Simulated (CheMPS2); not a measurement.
# DMRG/STO-3G run of BF3 (boron trifluoride)

What is the vertical electron affinity of BF3 (boron trifluoride) at DMRG/STO-3G? 

Program for the calculation: CheMPS2 1.8.12.

2 further runs of the same task are left out: 2 that didn't finish.

**Experimental background.**

Boron trifluoride is a planar molecule of $D_{3h}$ symmetry. A compiled B–F distance, obtained from electron diffraction and infrared data, is $1.313$ Å [8].

Compiled vibrational fundamentals for the isotopologue $^{10}$BF$_3$ are $888\ \mathrm{cm^{-1}}$ for $\nu_1$ ($A_1'$), $718\ \mathrm{cm^{-1}}$ for $\nu_2$ ($A_2''$), $1505\ \mathrm{cm^{-1}}$ for $\nu_3$ ($E'$) and $482\ \mathrm{cm^{-1}}$ for $\nu_4$ ($E'$) [6]. In absolute terms the boron mass matters most for $\nu_3$, which lies some $50\ \mathrm{cm^{-1}}$ lower in the more abundant $^{11}$BF$_3$, whereas $\nu_1$ leaves the boron atom at rest and is almost unaffected. Compared with a static calculation, vibrational averaging lengthens the bond by a few thousandths of an ångström, and anharmonicity places the fundamentals about 1–2 % below the harmonic wavenumbers.

The compiled enthalpy of formation of the gas from the elements is $-271.082\ \mathrm{kcal\,mol^{-1}}$ at 0 K [1] and $-1135.95 \pm 0.8\ \mathrm{kJ\,mol^{-1}}$ at 298.15 K [2]. The standard molar entropy of the gas at 298.15 K is given as $254.12\ \mathrm{J\,mol^{-1}\,K^{-1}}$ [5].

Compiled ionisation energies from ultraviolet photoelectron spectroscopy cover four bands. The first, assigned to $1a_2'$, has an adiabatic energy of $15.57 \pm 0.02$ eV and a vertical energy of $15.95 \pm 0.02$ eV [4]. In the same order, the values are $16.30 \pm 0.01$ and $16.67 \pm 0.01$ eV for $1e''$, $16.92 \pm 0.01$ and $17.14 \pm 0.01$ eV for $3e'$, and $18.98 \pm 0.01$ and $19.13 \pm 0.02$ eV for $1a_2''$ [4]. The assignment of the first three bands is disputed: another study gives them to $3e'$, $1a_2'$ and $1e''$, in that order [4]. The gap between adiabatic and vertical energies narrows from $0.38$ eV in the first band to $0.15$ eV in the last.

Vacuum-ultraviolet absorption was measured with synchrotron radiation on gas enriched in $^{10}$B, at pressures up to 101 kPa; the uncertainty of $\pm 0.25$ nm on each peak reflects the spectrometer resolution [3]. The absorption in this range is very weak. Peaks occur at $137.88$, $139.41$ and $140.76$ nm in one band, and at $154.56$, $157.37$ and $159.95$ nm in a second [3]. A third band has peaks at $193.97$, $195.59$, $197.04$, $198.62$, $200.16$, $201.70$ and $203.37$ nm, tentatively read as a vibrational series of a transition that changes the molecular symmetry [3]. Neighbouring peaks in this band are about $0.05$ eV apart; if the reading is right, they mark vibronic levels, and no single one gives the vertical excitation energy. At shorter wavelengths, earlier work quoted in the same paper found its longest-wavelength distinctive feature at 95 nm, with a peak cross section of 45 Mb [3].

The compiled average dipole polarizability of the ground state is $3.31 \times 10^{-24}\ \mathrm{cm^3}$ [7]. This is well above the usual electronic polarizability, about $2.4 \times 10^{-24}\ \mathrm{cm^3}$, and is unsuited to comparison with a purely electronic result.

Compiled nuclear magnetic resonance data give a $^{19}$F shift of $-131$ ppm relative to CFCl$_3$, a $^{11}$B shift of $10$ ppm relative to Et$_2$O·BF$_3$, and a one-bond $^{11}$B–$^{19}$F coupling of $15$ Hz [9].

Sources

[1] a printed reference work, on thermochemical data of barium, beryllium, bismuth, boron compounds
[2] a printed reference work, on standard thermochemical values of elements and compounds
[3] "High-resolution, vacuum-ultraviolet absorption spectrum of boron trifluoride" (2014, arXiv:1410.4737)
[4] a printed reference work, on ultraviolet photoelectron ionization energies of small molecules
[5] a printed reference work, on thermodynamic functions of common elements and compounds
[6] a printed reference work, on vibrational frequencies of planar XY3 molecules and ions
[7] a printed reference work, on average electric dipole polarizabilities of molecules
[8] a printed reference work, on gas-phase structures of small inorganic molecules
[9] a printed reference work, on NMR chemical shifts and coupling constants of heteronuclei

This is context; the session makes no direct comparison.

## (1) The molecule

BF3: 4 atoms, total charge 0, spin state singlet. SMILES: `FB(F)F`. The coordinates come from a GFN2-xTB relaxation.

Bond lengths: F1–B2 1.300 Å, B2–F3 1.300 Å, B2–F4 1.300 Å. Angles: F1–B2–F3 120.0°, F1–B2–F4 120.0°, F3–B2–F4 120.0°.

## (2) A single-point energy at DMRG/STO-3G

File integrals.py:

```python
from pyscf import ao2mo, cc, dft, gto, mcscf, mp, scf
from pyscf.tools import fcidump

mol = gto.M(atom="""
F      0.539490     0.208970     1.164320
B     -0.000530     0.000030     0.000310
F     -0.262760    -1.213240    -0.386460
F     -0.276200     1.004240    -0.778170
""", basis="sto-3g", verbose=4, max_memory=2000)
print("nao: %d" % (mol.nao))
mf = scf.RHF(mol)
mf.conv_tol = 1e-10
mf.max_cycle = 200
mf.kernel()
if not mf.converged:
    mf = mf.newton().run(mf.mo_coeff, mf.mo_occ)
print("reference energy: %.10f" % (mf.e_tot))
# single-reference ladder for comparison
ref = mf
pt = mp.MP2(ref, frozen=4).run()
mycc = cc.CCSD(ref, frozen=4)
mycc.max_cycle = 150
mycc.kernel()
print(f"MP2 total energy: {pt.e_tot:.10f}")
if mycc.converged:
    print("E(CCSD): %.10f" % (mycc.e_tot))
    print(f"E(CCSD(T)): {mycc.e_tot + mycc.ccsd_t():.10f}")
    print(f"T1 diagnostic: {mycc.get_t1_diagnostic():.4f}")
# a few density functionals on the same geometry and basis
ks = dft.RKS(mol, xc="blyp").set(conv_tol=1e-9, verbose=3).run()
if ks.converged:
    print(f"E(BLYP): {ks.e_tot:.8f}")
ks = dft.RKS(mol, xc="wb97x").set(conv_tol=1e-9, verbose=3).run()
if ks.converged:
    print("E(wB97X): %.8f" % (ks.e_tot))
ks = dft.RKS(mol, xc="pbe").set(conv_tol=1e-9, verbose=3).run()
if ks.converged:
    print("E(PBE): %.8f" % (ks.e_tot))
ks = dft.RKS(mol, xc="revpbe").set(conv_tol=1e-9, verbose=3).run()
if ks.converged:
    print(f"E(revPBE): {ks.e_tot:.8f}")
# CCSD natural orbitals
occ_no, mo = mcscf.addons.make_natural_orbitals(cc.CCSD(mf, frozen=4).run())
mf.mo_coeff = mo
# write the integrals of the correlated orbitals
cas = mcscf.CASCI(mf, 16, 24)
h1, ecore = cas.get_h1eff()
fcidump.from_integrals("FCIDUMP", h1, cas.get_h2eff(), 16, 24, nuc=ecore, ms=0)
```

File dmrg.input:

```
FCIDUMP = FCIDUMP
GROUP = 0
MULTIPLICITY = 1
NELECTRONS = 24
IRREP = 0
EXCITATION = 0
SWEEP_STATES = 75, 150, 300, 300
SWEEP_ENERGY_CONV = 1e-04, 1e-04, 1e-04, 1e-06
SWEEP_MAX_SWEEPS = 3, 2, 4, 6
SWEEP_NOISE_PREFAC = 0.05, 0.05, 0.005, 0.0
SWEEP_DVDSON_RTOL = 1e-04, 1e-04, 1e-04, 1e-05
NOCC = 0
NACT = 16
NVIR = 0
MOLCAS_FIEDLER = FALSE
PRINT_CORR = TRUE
TMP_FOLDER = .
```

Started as:

```sh
$ python integrals.py && chemps2 --file=dmrg.input
```

Output:

```text
$ python integrals.py

[INPUT] verbose = 4
[INPUT] num. atoms = 4
[INPUT] num. electrons = 32
[INPUT] charge = 0
[INPUT] spin (= nelec alpha-beta = 2S) = 0
[INPUT] symmetry False subgroup None
[INPUT] Mole.unit = angstrom
[INPUT] Symbol           X                Y                Z      unit          X                Y                Z       unit  Magmom
[INPUT]  1 F      0.539490000000   0.208970000000   1.164320000000 AA    1.019488346942   0.394896068250   2.200245921354 Bohr   0.0
[INPUT]  2 B     -0.000530000000   0.000030000000   0.000310000000 AA   -0.001001554846   0.000056691784   0.000585815099 Bohr   0.0
[INPUT]  3 F     -0.262760000000  -1.213240000000  -0.386460000000 AA   -0.496544436491  -2.292691323367  -0.730303558099 Bohr   0.0
[INPUT]  4 F     -0.276200000000   1.004240000000  -0.778170000000 AA   -0.521942355605   1.897738563333  -1.470528178353 Bohr   0.0

[... 83 lines left out ...]
MP2 total energy: -318.7561762085
[... 72 lines left out ...]
CCSD converged
[... 116 lines left out ...]
***     Maximum discarded weight = 9.74962626135079e-05
[... 21 lines left out ...]
***     Maximum discarded weight = 0.000113133529684914
[... 28 lines left out ...]
***     Minimum energy           = -318.776217333117
[... 22 lines left out ...]
***     Maximum discarded weight = 8.64472338090445e-07
[... 21 lines left out ...]
***     Maximum discarded weight = 2.78172378673015e-06
[... 29 lines left out ...]
***     Maximum discarded weight during the last sweep     = 2.78411468967385e-06
[... 97 lines left out ...]
--------------------------------------------------------
Two-orbital mutual information = 0.5 * ( s1(i) + s1(j) - s2(i,j) ) * ( 1 - delta(i,j) )
Hamiltonian index order is used!

   Columns 1 to 8

    0           0.000069    0.000184    0.000058    0.000044    0.000042    0.000063    0.000207
    0.000069    0           0.000187    0.000043    0.000058    0.000042    0.000063    0.000046
    0.000184    0.000187    0           0.000054    0.000054    0.000039    0.000109    0.000086
[... 12 lines of this table left out ...]
    0.000126    0.000286    0.000249    0.008387    0.003035    0.005756    0.003183    0.003762

   Columns 9 to 16

    0.000046    0.000087    0.000024    0.000157    0.000339    0.000349    0.000292    0.000126
    0.000206    0.000087    0.000177    0.000024    0.000339    0.000348    0.000131    0.000286
    0.000086    0.000276    0.000102    0.000093    0.000306    0.000358    0.000249    0.000249
[... 12 lines of this table left out ...]
    0.003511    0.006627    0.018995    0.007815    0.010250    0.008435    0.003914    0

--------------------------------------------------------
```

Wall time 1.7 min (1 thread of Arm Neoverse V2, shared host); peak memory 0.19 GiB.

## (3) The doublet anion: a single-point energy at DMRG/STO-3G

File prepare.py:

```python
from pyscf import ao2mo, cc, dft, gto, mcscf, mp, scf
from pyscf.tools import fcidump

mol = gto.M(atom="""
F      0.539490     0.208970     1.164320
B     -0.000530     0.000030     0.000310
F     -0.262760    -1.213240    -0.386460
F     -0.276200     1.004240    -0.778170
""", basis="sto-3g", charge=-1, spin=1, verbose=4, max_memory=2000)
print("nao                            = %d" % (mol.nao))
mf = scf.ROHF(mol)
mf.conv_tol = 1e-10
mf.max_cycle = 200
mf.kernel()
if not mf.converged:
    mf = mf.newton().run(mf.mo_coeff, mf.mo_occ)
print("E(SCF)                         = %.10f" % (mf.e_tot))
# single-reference ladder for comparison
ref = scf.UHF(mol).run(mf.make_rdm1(), conv_tol=1e-10)
pt = mp.MP2(ref, frozen=4).run()
mycc = cc.CCSD(ref, frozen=4)
mycc.max_cycle = 150
mycc.kernel()
print("E(MP2)                         = %.10f" % (pt.e_tot))
if mycc.converged:
    print(f"E(CCSD)                        = {mycc.e_tot:.10f}")
    print(f"CCSD(T) total energy           = {mycc.e_tot + mycc.ccsd_t():.10f}")
# a few density functionals on the same geometry and basis
ks = dft.UKS(mol, xc="blyp").set(conv_tol=1e-9, verbose=3).run(mf.make_rdm1())
if ks.converged:
    print(f"E(BLYP)                        = {ks.e_tot:.8f}")
ks = dft.UKS(mol, xc="wb97x").set(conv_tol=1e-9, verbose=3).run(mf.make_rdm1())
if ks.converged:
    print(f"E(wB97X)                       = {ks.e_tot:.8f}")
ks = dft.UKS(mol, xc="pbe").set(conv_tol=1e-9, verbose=3).run(mf.make_rdm1())
if ks.converged:
    print(f"E(PBE)                         = {ks.e_tot:.8f}")
ks = dft.UKS(mol, xc="revpbe").set(conv_tol=1e-9, verbose=3).run(mf.make_rdm1())
if ks.converged:
    print(f"E(revPBE)                      = {ks.e_tot:.8f}")
# natural orbitals of MP2 give a compact matrix product state
occ_no, mo = mcscf.addons.make_natural_orbitals(mp.MP2(mf.to_uhf(), frozen=4).run())
mf.mo_coeff = mo
# FCIDUMP for the DMRG program
cas = mcscf.CASCI(mf, 16, 25)
h1, ecore = cas.get_h1eff()
fcidump.from_integrals("FCIDUMP", h1, cas.get_h2eff(), 16, 25, nuc=ecore, ms=1)
# exact diagonalisation in the same space
ci = mcscf.CASCI(mf, 16, (13, 12))
ci.fix_spin_(ss=0.75)
ci.fcisolver.conv_tol = 1e-10
ci.fcisolver.max_cycle = 200
ci.kernel()
print(f"E(FCI)                         = {ci.e_tot:.10f}")
```

File chemps2.input:

```
FCIDUMP = FCIDUMP
GROUP = 0
MULTIPLICITY = 2
NELECTRONS = 25
IRREP = 0
EXCITATION = 0
SWEEP_STATES = 300, 400, 400
SWEEP_ENERGY_CONV = 1e-04, 1e-04, 1e-06
SWEEP_MAX_SWEEPS = 3, 4, 6
SWEEP_NOISE_PREFAC = 0.05, 0.005, 0.0
SWEEP_DVDSON_RTOL = 3e-04, 3e-04, 3e-05
NOCC = 0
NACT = 16
NVIR = 0
MOLCAS_FIEDLER = TRUE
PRINT_CORR = TRUE
TMP_FOLDER = .
```

Started as:

```sh
$ python prepare.py && chemps2 --file=chemps2.input
```

Output:

```text
$ python prepare.py

[INPUT] verbose = 4
[INPUT] num. atoms = 4
[INPUT] num. electrons = 33
[INPUT] charge = -1
[INPUT] spin (= nelec alpha-beta = 2S) = 1
[INPUT] symmetry False subgroup None
[INPUT] Mole.unit = angstrom
[INPUT] Symbol           X                Y                Z      unit          X                Y                Z       unit  Magmom
[INPUT]  1 F      0.539490000000   0.208970000000   1.164320000000 AA    1.019488346942   0.394896068250   2.200245921354 Bohr   0.0
[INPUT]  2 B     -0.000530000000   0.000030000000   0.000310000000 AA   -0.001001554846   0.000056691784   0.000585815099 Bohr   0.0
[INPUT]  3 F     -0.262760000000  -1.213240000000  -0.386460000000 AA   -0.496544436491  -2.292691323367  -0.730303558099 Bohr   0.0
[INPUT]  4 F     -0.276200000000   1.004240000000  -0.778170000000 AA   -0.521942355605   1.897738563333  -1.470528178353 Bohr   0.0

[... 100 lines left out ...]
converged SCF energy = -318.325115481084  <S^2> = 0.75509034  2S+1 = 2.0050839
[... 49 lines left out ...]
converged SCF energy = -319.422160676237  <S^2> = 0.75071705  2S+1 = 2.0007169
[... 48 lines left out ...]
sorting_mo_energy = False
[... 120 lines left out ...]
***     Minimum energy           = -318.398116832065
[... 14 lines left out ...]
***     Minimum energy           = -318.398123545628
[... 15 lines left out ...]
***     Maximum discarded weight = 1.16882433577655e-09
[... 20 lines left out ...]
***     Minimum energy           = -318.398123728868
[... 15 lines left out ...]
***     Maximum discarded weight during the last sweep     = 2.00486199977282e-09
[... 97 lines left out ...]
--------------------------------------------------------
Two-orbital mutual information = 0.5 * ( s1(i) + s1(j) - s2(i,j) ) * ( 1 - delta(i,j) )
Hamiltonian index order is used!

   Columns 1 to 8

    0           0.000046    0.000117    0.000012    0.000068    0.000039    0.000025    0.000055
    0.000046    0           0.000112    0.000068    0.000012    0.000042    0.000054    0.000024
    0.000117    0.000112    0           0.000028    0.000028    0.000034    0.000040    0.000039
[... 12 lines of this table left out ...]
    0.000271    0.000096    0.000160    0.001380    0.001533    0.004325    0.007843    0.002650

   Columns 9 to 16

    0.000028    0.000049    0.000102    0.000020    0.000049    0.000197    0.000103    0.000271
    0.000028    0.000049    0.000020    0.000098    0.000049    0.000197    0.000283    0.000096
    0.000039    0.000346    0.000097    0.000087    0.000124    0.000987    0.000160    0.000160
[... 12 lines of this table left out ...]
    0.001186    0.005916    0.017205    0.006501    0.003567    0.009568    0.004461    0

--------------------------------------------------------
```

Run time: 3.2 min. Hardware: 1 thread of Arm Neoverse V2, shared host; peak memory 0.34 GiB.

## (4) Outcome

Level: DMRG/STO-3G, 4 core orbitals frozen.

| quantity | value |
| --- | --- |
| run 1, DMRG/STO-3G: total energy | -318.77651 Eh |
| run 1, DMRG/STO-3G: T1 diagnostic of the CCSD step | 0.013 |
| doublet anion: total energy | -318.39812 Eh |
| vertical electron affinity (to the doublet anion) | -10.296 eV |

**Reading.** The anion lies 10.30 eV (237 kcal/mol) above the neutral: the electron isn't bound at this level, and such a value depends on the basis. Without diffuse functions anions come out too high. In a minimal basis such a difference can be off by several eV, whatever the method.
